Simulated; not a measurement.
# BaS (Fm-3m): band structure in Python

Does BaS (Fm-3m) have a gap, and where are its band edges? Aim: a band structure, for BaS (Fm-3m), run from a script.

All numbers are computed with an electronic-structure code, driven from Python. Level of theory: DFT PBE, plane waves, PAW.

**Measured values to compare with.**

Barium sulfide (BaS), rock-salt phase: experimental values

The values concern crystalline BaS in the rock-salt structure (Fm-3m), the stable form at ambient pressure. All except the X-ray emission energy are compiled in reference works and serve as general benchmarks, not as fine tests.

The cubic cell edge is 6.3875 Å at 294.15 K [5]; other compiled values are 6.384 Å [3] and 6.39 Å [4]. Thermal expansion makes the room-temperature edge larger than that of a static lattice at zero kelvin, by roughly 0.01–0.02 Å, and zero-point motion adds a smaller expansion. The compiled density is 4.25 g/cm³ [14], slightly below the value of about 4.3 g/cm³ that the cell edge implies.

The standard enthalpy of formation from the elements is −460.2 kJ/mol at 298 K [7], also compiled as −460 kJ/mol [8] and −460.0 kJ/mol [9]. The standard entropy is 78.2 ± 1.3 J/(K mol) at 298 K [1], with the same central value in a second work [2]. The molar heat capacity Cp is 49.4 J/(K mol) at 298.15 K [12].

At 2 K, the indirect gap from the valence band at Γ to the conduction band at X is 3.806 eV, and the direct gaps are 3.941 eV at X and 5.229 eV at Γ [3]. These are optical energies, probably of excitonic structures, so the corresponding quasiparticle gaps should be somewhat larger. A band gap of 3.78 eV is also compiled [11]. The excitonic absorption edge, read at the point of maximum slope, lies at approximately 4 eV [10]. Exciton binding places such an edge below the corresponding quasiparticle gap, and zero-point motion is expected to lower it further relative to a static-lattice calculation.

For the infrared-active mode, one work gives TO and LO wavenumbers of 158 and 230 cm⁻¹ [6], another 150 and 246 cm⁻¹ from infrared reflection [3]. The LO–TO splitting is thus 72 or 96 cm⁻¹. The static dielectric constant from infrared reflection is 11.3 [3].

In soft X-ray emission at the S L2,3 edge, a feature at about 147.1 ± 0.1 eV is assigned to emission involving bands derived from Ba 5p, after alignment of the measured and calculated energy scales [15]. The sample was commercial 99.7% powder, pressed on carbon tape and handled without air exposure. This is an absolute emission energy, not a depth below the valence band maximum.

Three values call for caution. A doublet splitting of 0.17 eV at the absorption edge is ascribed to the Γ exciton [10], but the edge lies near the direct gap at X, far below that at Γ, so the label is doubtful. An old cohesive energy of 226 kcal/mol, relative to neutral atoms [16], exceeds the roughly 220 kcal/mol implied by the formation enthalpy and usual atomization data. The dielectric constant of 19.27 at 1 MHz [13] is an old value, well above the later 11.3, and is unsuitable as a benchmark.

Sources

[1] a printed reference work, on thermochemical data of barium and beryllium compounds
[2] a printed reference work, on standard thermodynamic properties of inorganic substances
[3] a printed reference work, on optical properties of alkaline earth chalcogenide phosphors
[4] a printed reference work, on common cubic crystal structures and lattice constants
[5] a printed reference work, on lattice parameters of rock-salt type crystals
[6] a printed reference work, on refractive indices and optical phonon modes of crystals
[7] a printed reference work, on standard thermochemical data of inorganic substances
[8] a printed reference work, on thermodynamic functions of common elements and compounds
[9] a printed reference work, on standard thermodynamic data of inorganic compounds
[10] a printed reference work, on vacuum ultraviolet spectra of alkaline-earth sulphides
[11] a printed reference work, on electroluminescence in alkaline earth sulphide phosphors
[12] a printed reference work, on standard thermochemical properties of inorganic substances
[13] a printed reference work, on properties of refractory silicides, sulfides and tellurides
[14] a printed reference work, on physical properties of inorganic compounds
[15] "Satellite-Dominated Sulfur L2,3 X-ray Emission of Alkaline Earth Metal Sulfides" (2023, doi:10.1021/acsomega.2c07228)
[16] a printed reference work, on cohesive energies of ionic crystals

Compared below:

A printed reference work, monograph, original work of 1988 reports, for a bulk crystal of BaS at 2 K: band gap 3.806 eV (indirect).

The runs below are set against these values where they give the same quantity.

## Step 1: The system

Symmetry: Fm-3m, No. 225, cubic system. Conventional cell: a = 6.388 Å, b = 6.388 Å, c = 6.388 Å, α = 90.00°, β = 90.00°, γ = 90.00°. Around Ba (site symmetry m-3m) lie 6 S at 3.19 Å. S (site symmetry m-3m) has 6 Ba at 3.19 Å in its first shell of neighbours.

No structure file is read: the coordinates are typed or built in the script.

## Step 2: Script

bas.py

```python
"""Bands of BaS along a path through the zone."""

import argparse
import sys

import dft
import matplotlib.pyplot as plt
import numpy as np
from pymatgen.core import Lattice, Structure
from pymatgen.io.ase import AseAtomsAdaptor

parser = argparse.ArgumentParser(description="Bands of BaS along a path through the zone.")
parser.add_argument("--xc", default="PBE", help="exchange-correlation functional")
parser.add_argument("--mesh", type=int, nargs=3, required=True, help="k-point sampling")
parser.add_argument("--extra-bands", type=int, required=True, help="empty bands")
args = parser.parse_args()

pmg_structure = Structure(
    Lattice([[0.0, 3.19375, 3.19375], [3.19375, 0.0, 3.19375], [3.19375, 3.19375, 0.0]]),
    ["Ba", "S"],
    [
        [0.0, 0.0, 0.0],
        [0.5, 0.5, 0.5],
    ],
)
structure = dft.Crystal.from_ase(AseAtomsAdaptor.get_atoms(pmg_structure))

# high-symmetry points in fractions of the reciprocal vectors
path = [
    ("K", (0.375, 0.375, 0.75)),
    ("G", (0.0, 0.0, 0.0)),
    ("L", (0.5, 0.5, 0.5)),
    ("W", (0.5, 0.25, 0.75)),
    ("X", (0.5, 0.0, 0.5)),
]
model = (
    structure.calculation()
    .functional(args.xc)
    .kpoints(mesh=args.mesh)  # sampling of the Brillouin zone
    .occupations(dft.OccupationsMethod.FERMI_DIRAC)  # the run then minimises F = E - TS
    .band_structure([point for _, point in path], intervals=8)
    .scf(extra_bands=args.extra_bands)
    .band_table()  # levels at the mesh points
)
try:
    done = model.run(threads=1, pin="off")
except dft.NonConvergedError as error:
    sys.exit(f"no convergence: {error}")
except dft.RefusalError as error:
    sys.exit(f"input refused: {error}")
summary = done.report

n_atoms = len(summary["lattice"]["sites"])
print("F =", round(summary["free_energy_ev"], 4), "eV for", n_atoms, "atoms")
print("E(sigma -> 0) =", round(summary["energy_sigma0_ev"], 4), "eV, TS =", round(summary["entropy_ts_ev"], 5), "eV")
print("closed by", summary["closed_by"], "after", summary["n_iterations"], "iterations")

# direct or indirect, as far as the mesh can tell
levels = np.array(summary["eigenvalues_ev"])
filled = round(summary["n_electrons"] / 2)
top, bottom = levels[:, filled - 1], levels[:, filled]
print("top of band", filled, "at k =", summary["kpoints_frac"][top.argmax()], f"{top.max():.4f} eV")
print("bottom of band", filled + 1, "at k =", summary["kpoints_frac"][bottom.argmin()], f"{bottom.min():.4f} eV")
print(f"gap by band count {bottom.min() - top.max():.3f} eV, least direct gap {(bottom - top).min():.3f} eV")

bands = done.band_structure()
fermi = bands.fermi_energy_ev
print(f"zero of the bands: {fermi:.3f} eV, the Fermi level found on the SCF mesh")
reciprocal = 2 * np.pi * np.linalg.inv(done.lattice.cell_ang).T
steps = np.linalg.norm(np.diff(bands.kpoints_frac @ reciprocal, axis=0), axis=1)
distance = np.concatenate([[0], np.cumsum(steps)])
fig, ax = plt.subplots(figsize=(5, 4))
for channel, colour in zip(bands.channels, ("C0", "C3")):
    ax.plot(distance, channel.eigenvalues_ev - fermi, colour, lw=1)
ax.set_xticks(distance[::8], [label for label, _ in path])
ax.set(ylim=(-6, 6), ylabel="E - E_F (eV)", xlim=(0, distance[-1]))
ax.grid(axis="x")
fig.savefig("bands.png", dpi=100)
first = bands.channels[0].eigenvalues_ev - fermi
near = np.argsort(np.abs(first.mean(axis=0)))[:4]
for band in sorted(near):
    print(f"band {band + 1}: {first[:, band].min():.3f} to {first[:, band].max():.3f} eV")
```

## Step 3: What the engine is handed

The package turns the script's settings into the engine's input:

```yaml
crystal:
  lattice:
    - [0.0, 3.19375, 3.19375]
    - [3.19375, 0.0, 3.19375]
    - [3.19375, 3.19375, 0.0]
  atoms:
    - { symbol: Ba, position: [0.0, 0.0, 0.0] }
    - { symbol: S, position: [0.5, 0.5, 0.5] }
kpoints:
  mp_grid:
    grid: [6, 6, 6]
  band_path:
    path:
      - [0.375, 0.375, 0.75]
      - [0.0, 0.0, 0.0]
      - [0.5, 0.5, 0.5]
      - [0.5, 0.25, 0.75]
      - [0.5, 0.0, 0.5]
    npoints: 8
hamiltonian:
  xc: pbe
scf:
  n_extra_bands: 10
  occupations:
    method: fermi_dirac
output:
  eigenvalues: true
```

## Step 4: Running it

Command:

```
$ python bas.py --mesh 6 6 6 --extra-bands 10
```

Log:

```text
DeckWarning: basis.ecutwfc = 420 eV, auto-derived from the records' recommended cutoffs: set by Ba (normal level)
F = -6855.8608 eV for 2 atoms
E(sigma -> 0) = -6855.8608 eV, TS = 0.0 eV
closed by deck_thresholds after 6 iterations
top of band 8 at k = [0.0, 0.0, 0.0] 5.7906 eV
bottom of band 9 at k = [0.0, -0.5, -0.5] 7.9965 eV
gap by band count 2.206 eV, least direct gap 2.311 eV
zero of the bands: 6.977 eV, the Fermi level found on the SCF mesh
band 6: -3.041 to -1.186 eV
band 7: -2.199 to -1.186 eV
band 8: -2.199 to -1.186 eV
band 9: 1.020 to 4.365 eV
```

(Warnings from the package without file and line.)

Run time: 4.6 s. Hardware: 1 thread of Arm Neoverse V1, shared host; peak memory 0.44 GiB.

## Step 5: What the engine kept of the run

From the engine's report, whether the script printed it or not:

| item | value |
| --- | --- |
| SCF cycles in all | 6 |
| k-points solved | 16 |
| plane waves | 1243 |
| bands | 18 |
| valence electrons | 16 |
| free energy (eV) | -6855.86081 |
| Fermi level (eV) | 6.977 |
| lowest empty less highest filled level on the mesh, by band count (eV) | 2.206 |

## Step 6: The bands that the run computed

The run's results hold a band table, bands.tsv.

bands.tsv at the labelled points (eV, zero at the valence-band top; the bands nearest the gap):

```tsv
point	band 5	band 6	band 7	band 8	band 9	band 10	band 11	band 12
K	-9.69	-0.88	-0.55	-0.47	3.34	5.92	6.67	6.75
Γ	-10.29	0.00	0.00	0.00	3.69	3.97	3.97	3.97
L	-9.04	-1.85	-1.01	-1.01	5.55	5.64	6.41	6.41
W	-9.64	-1.06	-0.42	-0.42	4.30	4.30	6.37	6.92
X	-10.20	-0.45	-0.10	-0.10	2.21	6.03	6.12	7.60
```

Highest filled and lowest empty level along the path:

```
distance (1/Å)  highest filled (eV)  lowest empty (eV)
          0.00                -0.47               3.34
          0.52                -0.29               4.08
          1.04                 0.00               3.69
          1.47                -0.58               4.13
          1.90                -1.01               5.55
          2.24                -0.71               4.69
          2.59                -0.42               4.30
          2.84                -0.26               2.83
          3.08                -0.10               2.21
```

## Step 7: Outcome

```
                       quantity                               value
                    free energy  -6855.8608 eV (-3427.9304 eV/atom)
                gap on the path                   2.21 eV, indirect
valence top / conduction bottom                         at Γ / at X
```

**Reading.** Along this path the gap is 2.21 eV and indirect, from the valence top at Γ to the conduction bottom at X. Measured gap of BaS: 3.806 eV (indirect; 2 K; a printed reference work, monograph, original work of 1988). This calculation gives 2.21 eV (-42.0 %). Semilocal functionals underestimate gaps, which is the main cause of such a shortfall; excitons and temperature, left out, lower measured gaps and so can't explain it. Notes:
- In a crystal with a gap the Fermi level's place inside it depends on smearing and mesh.
- Gaps and levels are Kohn-Sham values on a finite set of k-points, without spin-orbit coupling.
